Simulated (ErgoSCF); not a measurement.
# CH3I (methyl iodide) at HF/STO-3G

Aim: the energy change on altering one bond length of CH3I (methyl iodide) at HF/STO-3G, from 2 runs. 

The calculation is run with ErgoSCF 3.8.

2 further runs of the same task are left out: 1 that didn't finish, 1 set aside as unsound or not needed.

**Experimental background.**

The most precise values here come from optical frequency comb Fourier transform spectroscopy of the vapour in a multipass cell at 296 K. A fit to the ν₄ band, the degenerate asymmetric C–H stretch, places its origin at 3060.07846 ± 0.00003 cm⁻¹ [1]. The hot band ν₃+ν₄−ν₃ has its origin at 3062.04686 ± 0.00005 cm⁻¹ [1]; it starts from a molecule already excited in ν₃, the C–I stretch, and so is not a fundamental. The same fits give A = 5.144014 ± 0.000002 and B = 0.25033919 ± 0.00000003 cm⁻¹ for the v₄ = 1 state, and A = 5.147074 ± 0.000009 and B = 0.24852518 ± 0.00000002 cm⁻¹ for v₃ = v₄ = 1 [1]. These are constants of vibrationally excited states; for the ground state, a reference work gives B₀ = 0.250217 cm⁻¹ [3], and the 7501.31 MHz of another [2] is the same value in other units. The symmetric stretch ν₁ is centred at 2971 cm⁻¹ in the comb spectrum [1], against a compiled 2953.2 cm⁻¹ [3]; Fermi resonance with 2ν₅, and the way it is allowed for, may explain the difference. The other compiled fundamentals are ν₂ = 1250.8, ν₃ = 533.2, ν₅ = 1438.2 and ν₆ = 882.7 cm⁻¹, with ν₄ at 3060.3 cm⁻¹ [3].

The remaining values are taken from reference works and are not offered as fine tests. The C–H bond length is listed as 1.100 ± 0.01 Å, a dated value that is probably too long, and the C–I length as 2.140 ± 0.005 Å, both from spectroscopy [4]; another reference work gives 2.132 Å for C–I [5]. The dipole moment is given as 1.62 D [7] and, in an older value, as 1.59 D [6]. An older mean polarisability is 7.29 × 10⁻²⁴ cm³ [13]. The first ionisation energy is listed as 9.538 eV [3], and photoelectron values are 9.54 eV (vertical, e orbital) and 9.55 eV (adiabatic, to the ²E₃/₂ cation) [8]; the order of the last two is not significant at this precision. The A–X absorption continuum peaks at 38600 cm⁻¹ [3]. The C–I bond strength is 239 kJ/mol [11], or about 2.5 eV, while an old thermochemical value of 2.33 eV [3] appears too low. Relative to a static calculation without spin–orbit coupling, the C–H stretching fundamentals lie roughly 4 % below the harmonic wavenumbers, and spin–orbit coupling lowers both the first ionisation energy and the C–I dissociation energy by roughly 0.3 eV, the latter being lowered by a further 0.2 eV or so by zero-point motion. The gas-phase enthalpy of formation is 14.4 kJ/mol [10] and the proton affinity 691.7 kJ/mol [9]. The ¹²⁷I quadrupole coupling constant in the gas is −1934 MHz, and −1929 MHz in the deuterated species [12].

Sources

[1] "Line Positions and Intensities of the {\nu}$_4$ Band of Methyl Iodide Using Mid-Infrared Optical Frequency Comb Fourier Transform Spectroscopy" (2020, arXiv:2007.03718)
[2] a printed reference work, on rotational energy levels of symmetric rotor molecules
[3] a printed reference work, on electronic states and constants of methyl halide molecules
[4] a printed reference work, on bond lengths and angles of small carbon compounds
[5] a printed reference work, on hydrolysis kinetics and structure of acyl halides
[6] a printed reference work, on direct reactions of metals with organic halides
[7] a printed reference work, on permittivity and dipole moments of gases
[8] a printed reference work, on ionization energies of small gas-phase molecules
[9] a printed reference work, on gas-phase proton affinities of small molecules
[10] a printed reference work, on standard thermodynamic properties of chemical substances
[11] a printed reference work, on naming, properties and preparation of alkyl halides
[12] a printed reference work, on iodine nuclear quadrupole resonance frequencies and coupling constants
[13] a printed reference work, on dielectric and polar properties of organic molecules

The runs below aren't set against these values.

### Step 1. The molecule

CH3I: 5 atoms, total charge 0, spin state singlet. SMILES: `CI`. The coordinates come from a GFN2-xTB relaxation.

Bond lengths: C1–I2 2.143 Å, C1–H3 1.083 Å, C1–H4 1.083 Å, C1–H5 1.083 Å. Angles: I2–C1–H3 108.2°, I2–C1–H4 108.2°, I2–C1–H5 108.2°, H3–C1–H4 110.7°, H3–C1–H5 110.7°, H4–C1–H5 110.7°.

### Step 2. The energy at HF/STO-3G

The input, run.inp:

```
set_nthreads(1)
tmpdir = "."
scf.use_diagonalization = 1
scf.output_mulliken_pop = 1
spin_polarization = 0
scf.max_number_of_iterations = 150
basis = "STO-3G"
molecule_inline
C  -0.08254324 -0.30468054 0.28674704
I  0.70148523 2.58832008 -2.43642389
H  1.42598733 -1.68408613 0.20605574
H  -0.16920608 0.56527378 2.13627869
H  -1.87572325 -1.16480829 -0.19265758
EOF
run "HF"
```

The basis set STO-3G is read from a file made from the Basis Set Exchange's data (not shown).

The run is started by

```
$ ergo run.inp
```

What it wrote (excerpt; [...] marks lines left out):

```text
[...]
INSC SCF_general constructor, number of basis functions: 35
[...]
INSC Energy   1 =      -7050.18632347681
[...]
INDE E_LUMO =          0.30108490622
[...]
INSC Energy   9 =      -6889.83906393364  ( diff     -0.000000000130967 )
[...]
RESC CONVERGED after   9 iterations.
RESC FINAL ENERGY:      -6889.83906393364
[...]
INSC SCF: dipole_moment_x [atomic units] =      -0.13922742
INSC SCF: dipole_moment_y [atomic units] =      -0.51370756
INSC SCF: dipole_moment_z [atomic units] =       0.48356116
[...]
```

Wall time 3.6 s (1 thread of Arm Neoverse V1, shared host); peak memory 0.26 GiB.

### Step 3. The distorted shape

The input, run.inp:

```
set_nthreads("env")
molecule_inline
C     -0.16094986    -0.59399194     0.55907547
I      0.70148523     2.58832008    -2.43642389
H      1.34758071    -1.97339753     0.47838417
H     -0.24761270     0.27596238     2.40860712
H     -1.95412988    -1.45411969     0.07967085
EOF
tmpdir = "."
scf.output_mulliken_pop = 1
basis = "STO-3G"
scf.max_number_of_iterations = 150
scf.use_diagonalization = 1
run "HF"
```

The basis set STO-3G is read from a file made from the Basis Set Exchange's data (not shown).

The run is started by

```
$ ergo run.inp
```

What it wrote (excerpt; [...] marks lines left out):

```text
[...]
INSC SCF_general constructor, number of basis functions: 35
[...]
INSC Energy   1 =      -7049.45013820847
[...]
INDE E_LUMO =          0.22448741546
[...]
INSC Energy   9 =      -6889.81907834181  ( diff      0.000000000000000 )
[...]
RESC CONVERGED after   9 iterations.
RESC FINAL ENERGY:      -6889.81907834181
[...]
INSC SCF: dipole_moment_x [atomic units] =      -0.16793679
INSC SCF: dipole_moment_y [atomic units] =      -0.61964189
INSC SCF: dipole_moment_z [atomic units] =       0.58327682
[...]
```

Wall time 3.6 s (1 thread of Arm Neoverse V1, shared host); peak memory 0.26 GiB.

### Step 4. Summary of results

At HF/STO-3G:

| quantity | value |
| --- | --- |
| first shape: total energy | -6889.83906 Eh |
| first shape: dipole moment | 1.83 D |
| distorted shape: total energy | -6889.81908 Eh |
| distorted shape: dipole moment | 2.20 D |
| energy change with the C1–I2 bond stretched from 2.143 to 2.357 Å | 0.544 eV |

**Reading.** With the C1–I2 bond stretched from 2.143 to 2.357 Å the energy rises by 0.54 eV (52.5 kJ/mol). The first shape isn't relaxed at this level, so the change isn't measured from a minimum. The minimal basis adds a large error of its own. Mulliken charges (first shape) run from -0.26 on C1 to +0.09 on H3. Relativity is left out (first shape) although the molecule holds a heavy atom. Relativity is left out (distorted shape) although the molecule holds a heavy atom.
